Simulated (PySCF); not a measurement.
**NClO (nitrosyl chloride) at B2PLYP/STO-6G**

What is the vertical singlet–triplet gap of NClO (nitrosyl chloride) at B2PLYP/STO-6G? The job is set up through a Python script.

The calculation is run with PySCF 2.14.0.

19 further runs of the same task are left out: 9 that didn't finish, 10 set aside as unsound or not needed.

**What is known from experiment.**

Nitrosyl chloride is a bent triatomic molecule in which nitrogen is the central atom, bonded to oxygen and to chlorine. The properties below refer to the gas and are compiled values from reference works.

The Cl–N–O angle is 113.3° in the r0 structure, which is an effective geometry for the ground vibrational level [6]. The rotational constants of that level are A0 = 2.849 cm⁻¹, B0 = 0.191 cm⁻¹ and C0 = 0.179 cm⁻¹ [6]. Since B0 and C0 differ by only 0.012 cm⁻¹ while A0 is some fifteen times larger, the molecule is a near-prolate asymmetric top. Its total dipole moment is 1.9 D [5], and its first ionisation energy is 10.87 ± 0.01 eV [4].

The enthalpy of formation of the gas from the elements is 51.71 kJ/mol at 298.15 K [1]; a second work lists the standard value as 51.7 kJ/mol [3]. For the ideal gas at 0 K it is 12.83 ± 0.2 kcal/mol [2], or about 54 kJ/mol. The difference of about 2 kJ/mol between the two temperatures is in line with the heat contents involved, as the elements together take up slightly more heat on warming than the compound does. Zero-point motion makes the 0 K enthalpy higher, by roughly 0.7 kcal/mol, than the static energy difference between the molecule and its elements.

Sources

[1] a printed reference work, on standard thermodynamic data of inorganic substances
[2] a printed reference work, on enthalpies of formation of small gas molecules
[3] a printed reference work, on standard thermodynamic properties of inorganic substances
[4] a printed reference work, on gas-phase ionization energies and ion thermochemistry of chlorine compounds
[5] a printed reference work, on dielectric and surface properties of inorganic substances
[6] a printed reference work, on rotational constants and geometry of small molecules

This is context; the session makes no direct comparison.

## Step 1: The structure to begin with

NClO: 3 atoms, total charge 0, spin state singlet. As SMILES, `O=NCl`. The shape is that of a PBE0-D4/def2-TZVP optimisation.

Bond lengths: O1–N2 1.127 Å, N2–Cl3 1.944 Å. Angles: O1–N2–Cl3 113.9°.

## Step 2: The energy at B2PLYP/STO-6G

Input file start.xyz:

```xyz
3

O      1.000080    -0.338330     0.513880
N      0.052050    -0.599550    -0.035840
Cl    -1.052130     0.937900    -0.478040
```

Input file calc.py:

```python
from pyscf import gto, dft, mp

molecule = gto.M(
    atom='start.xyz',
    max_memory=1860,
    verbose=4,
    basis='sto-6g',
)

calc0 = dft.RKS(molecule)
calc0.xc = '0.53*HF + 0.47*B88, 0.73*LYP'
calc0.conv_tol = 1e-10
calc0.grids.level = 5
calc0.kernel()
if not calc0.converged:
    calc0 = calc0.newton().run(calc0.mo_coeff, calc0.mo_occ)

pt = mp.MP2(calc0, frozen=7).run()
etot = calc0.e_tot + 0.27 * pt.e_corr
print('PT2 part  %.8f' % (0.27 * pt.e_corr))
print('E(%s) = %.9f' % ('B2PLYP', etot))
```

Command:

```bash
$ OMP_NUM_THREADS=1 python calc.py
```

What it wrote:

```text
PySCF version 2.14.0

[INPUT] num. atoms = 3
[INPUT] num. electrons = 32
[INPUT] charge = 0
[INPUT] spin (= nelec alpha-beta = 2S) = 0
[INPUT] symmetry False subgroup None
[INPUT] Mole.unit = angstrom
[INPUT] Symbol           X                Y                Z      unit          X                Y                Z       unit  Magmom
[INPUT]  1 O      1.000080000000  -0.338330000000   0.513880000000 AA    1.889877302655  -0.639351039724   0.971092460891 Bohr   0.0
[INPUT]  2 N      0.052050000000  -0.599550000000  -0.035840000000 AA    0.098360244784  -1.132985297983  -0.067727784304 Bohr   0.0
[INPUT]  3 Cl    -1.052130000000   0.937900000000  -0.478040000000 AA   -1.988237547439   1.772374132230  -0.903364676587 Bohr   0.0

nuclear repulsion = 86.2494625031143
number of shells = 11
number of NR pGTOs = 114
number of NR cGTOs = 19
basis = sto-6g
ecp = {}

******** <class 'pyscf.dft.rks.RKS'> ********
method = RKS
initial guess = minao
damping factor = 0
level_shift factor = 0
DIIS = <class 'pyscf.scf.diis.CDIIS'>
diis_start_cycle = 1
diis_space = 8
diis_damp = 0
SCF conv_tol = 1e-10
SCF conv_tol_grad = None
SCF max_cycles = 50
direct_scf = True
direct_scf_tol = 1e-13
XC library pyscf.dft.libxc version 7.0.0
    S. Lehtola, C. Steigemann, M. J.T. Oliveira, and M. A.L. Marques.,  SoftwareX 7, 1–5 (2018)
XC functionals = 0.53*HF + 0.47*B88, 0.73*LYP
    A. D. Becke.,  Phys. Rev. A 38, 3098 (1988)
    C. Lee, W. Yang, and R. G. Parr.,  Phys. Rev. B 37, 785 (1988)
    B. Miehlich, A. Savin, H. Stoll, and H. Preuss.,  Chem. Phys. Lett. 157, 200 (1989)
radial grids:
    Treutler-Ahlrichs [JCP 102, 346 (1995); DOI:10.1063/1.469408] (M4) radial grids

becke partition: Becke, JCP 88, 2547 (1988); DOI:10.1063/1.454033
pruning grids: <function nwchem_prune>
grids dens level: 5
symmetrized grids: False
atomic radii adjust function: <function treutler_atomic_radii_adjust>
small_rho_cutoff = 0
Set gradient conv threshold to 1e-05
Initial guess from minao.
tot grids = 128144
init E= -587.754822511093
  HOMO = -0.294840447796248  LUMO = -0.0443054310948208  gap/eV = 6.81741
cycle= 1 E= -587.460397968122  delta_E= 0.294  |g|= 0.482  |ddm|= 2.71
  HOMO = -0.192060141095153  LUMO = -0.113818616290461  gap/eV = 2.12906
cycle= 2 E= -587.312871415655  delta_E= 0.148  |g|= 0.806  |ddm|= 2.24
  HOMO = -0.270772568631523  LUMO = -0.00130689664445449  gap/eV = 7.33253
cycle= 3 E= -587.575933300619  delta_E= -0.263  |g|= 0.195  |ddm|= 1.43
  HOMO = -0.269624589474974  LUMO = -0.0168764112409598  gap/eV = 6.87763
cycle= 4 E= -587.585755198802  delta_E= -0.00982  |g|= 0.058  |ddm|= 0.347
  HOMO = -0.280143715760732  LUMO = 0.0117301032101599  gap/eV = 7.94229
cycle= 5 E= -587.587983171356  delta_E= -0.00223  |g|= 0.0102  |ddm|= 0.152
  HOMO = -0.280888136819221  LUMO = 0.0113671553389624  gap/eV = 7.95267
cycle= 6 E= -587.588154788773  delta_E= -0.000172  |g|= 0.000951  |ddm|= 0.0716
  HOMO = -0.280718659225707  LUMO = 0.0117301083411465  gap/eV = 7.95794
cycle= 7 E= -587.588156005993  delta_E= -1.22e-06  |g|= 0.000213  |ddm|= 0.00488
  HOMO = -0.280749214893469  LUMO = 0.0117466858004207  gap/eV = 7.95922
cycle= 8 E= -587.588156040632  delta_E= -3.46e-08  |g|= 2.48e-05  |ddm|= 0.000801
  HOMO = -0.280741665508496  LUMO = 0.0117393165764544  gap/eV = 7.95881
cycle= 9 E= -587.588156041448  delta_E= -8.17e-10  |g|= 3.41e-06  |ddm|= 0.000122
  HOMO = -0.280742298635367  LUMO = 0.0117397438173034  gap/eV = 7.95884
cycle= 10 E= -587.588156041463  delta_E= -1.5e-11  |g|= 8.27e-07  |ddm|= 1.81e-05
  HOMO = -0.280742294271776  LUMO = 0.0117400449637423  gap/eV = 7.95885
Extra cycle  E= -587.588156041464  delta_E= -4.55e-13  |g|= 7.66e-07  |ddm|= 3.69e-06
converged SCF energy = -587.588156041464

******** <class 'pyscf.mp.mp2.RMP2'> ********
nocc = 9, nmo = 12
frozen orbitals 7
E(RMP2) = -587.803566551288  E_corr = -0.215410509823895
E(SCS-RMP2) = -587.803478613949  E_corr = -0.215322572485555
E_corr(same-spin) = -0.0498115838112918
E_corr(oppo-spin) = -0.165598926012604
PT2 part  -0.05816084
E(B2PLYP) = -587.646316879
```

Wall time 3.3 s (1 thread of Arm Neoverse V1, shared host); peak memory 0.19 GiB.

## Step 3: The triplet at the same level

Input file input.py:

```python
from pyscf import gto, dft, mp

mol = gto.M(
    atom='O 1.000080 -0.338330 0.513880; N 0.052050 -0.599550 -0.035840; Cl -1.052130 0.937900 -0.478040',
    verbose=3,
    spin=2,
    max_memory=1860,
    basis='sto-6g',
)

mf = dft.UKS(mol)
mf.xc = '0.53*HF + 0.47*B88, 0.73*LYP'
mf.conv_tol = 1e-10
mf.grids.level = 5
mf.kernel()
if not mf.converged:
    mf = mf.newton().run(mf.mo_coeff, mf.mo_occ)

pt = mp.MP2(mf, frozen=7).run()
energy = mf.e_tot + 0.27 * pt.e_corr
print('PT2 part  %.8f' % (0.27 * pt.e_corr))
print('E(%s) = %.9f' % ('B2PLYP', energy))
```

Command:

```bash
$ OMP_NUM_THREADS=1 python input.py
```

What it wrote:

```text
WARN: HOMO -0.0443054310948201 >= LUMO -0.294840447796247

converged SCF energy = -587.533298563809  <S^2> = 2.0276753  2S+1 = 3.0183938
E(UMP2) = -587.674910044799  E_corr = -0.14161148098953
E(SCS-UMP2) = -587.664957554518  E_corr = -0.131658990708103
PT2 part  -0.03823510
E(B2PLYP) = -587.571533664
```

Wall time 5.7 s (1 thread of Arm Neoverse V1, shared host); peak memory 0.2 GiB.

## Step 4: Summary of results

At B2PLYP/STO-6G, 7 core orbitals frozen:

```
                                                         quantity          value
                                            singlet: total energy  -587.64632 Eh
                                singlet: dipole moment (SCF part)         2.23 D
                       singlet: HOMO energy (SCF part's orbitals)       -7.64 eV
                       singlet: LUMO energy (SCF part's orbitals)        0.32 eV
                     singlet: HOMO–LUMO gap (SCF part's orbitals)        7.96 eV
                                            triplet: total energy  -587.57153 Eh
                                triplet: dipole moment (SCF part)         0.71 D
triplet: HOMO energy (SCF part's orbitals) (highest over α and β)       -6.31 eV
 triplet: LUMO energy (SCF part's orbitals) (lowest over α and β)       -1.57 eV
                                                    triplet: ⟨S²⟩          2.028
                 vertical energy of the triplet above the singlet       2.035 eV
```

What this shows: At this shape the triplet lies 2.03 eV (47 kcal/mol) above the singlet. In a minimal basis such a difference can be off by several eV, whatever the method. Mulliken charges (singlet) run from -0.20 on Cl3 to +0.19 on N2.
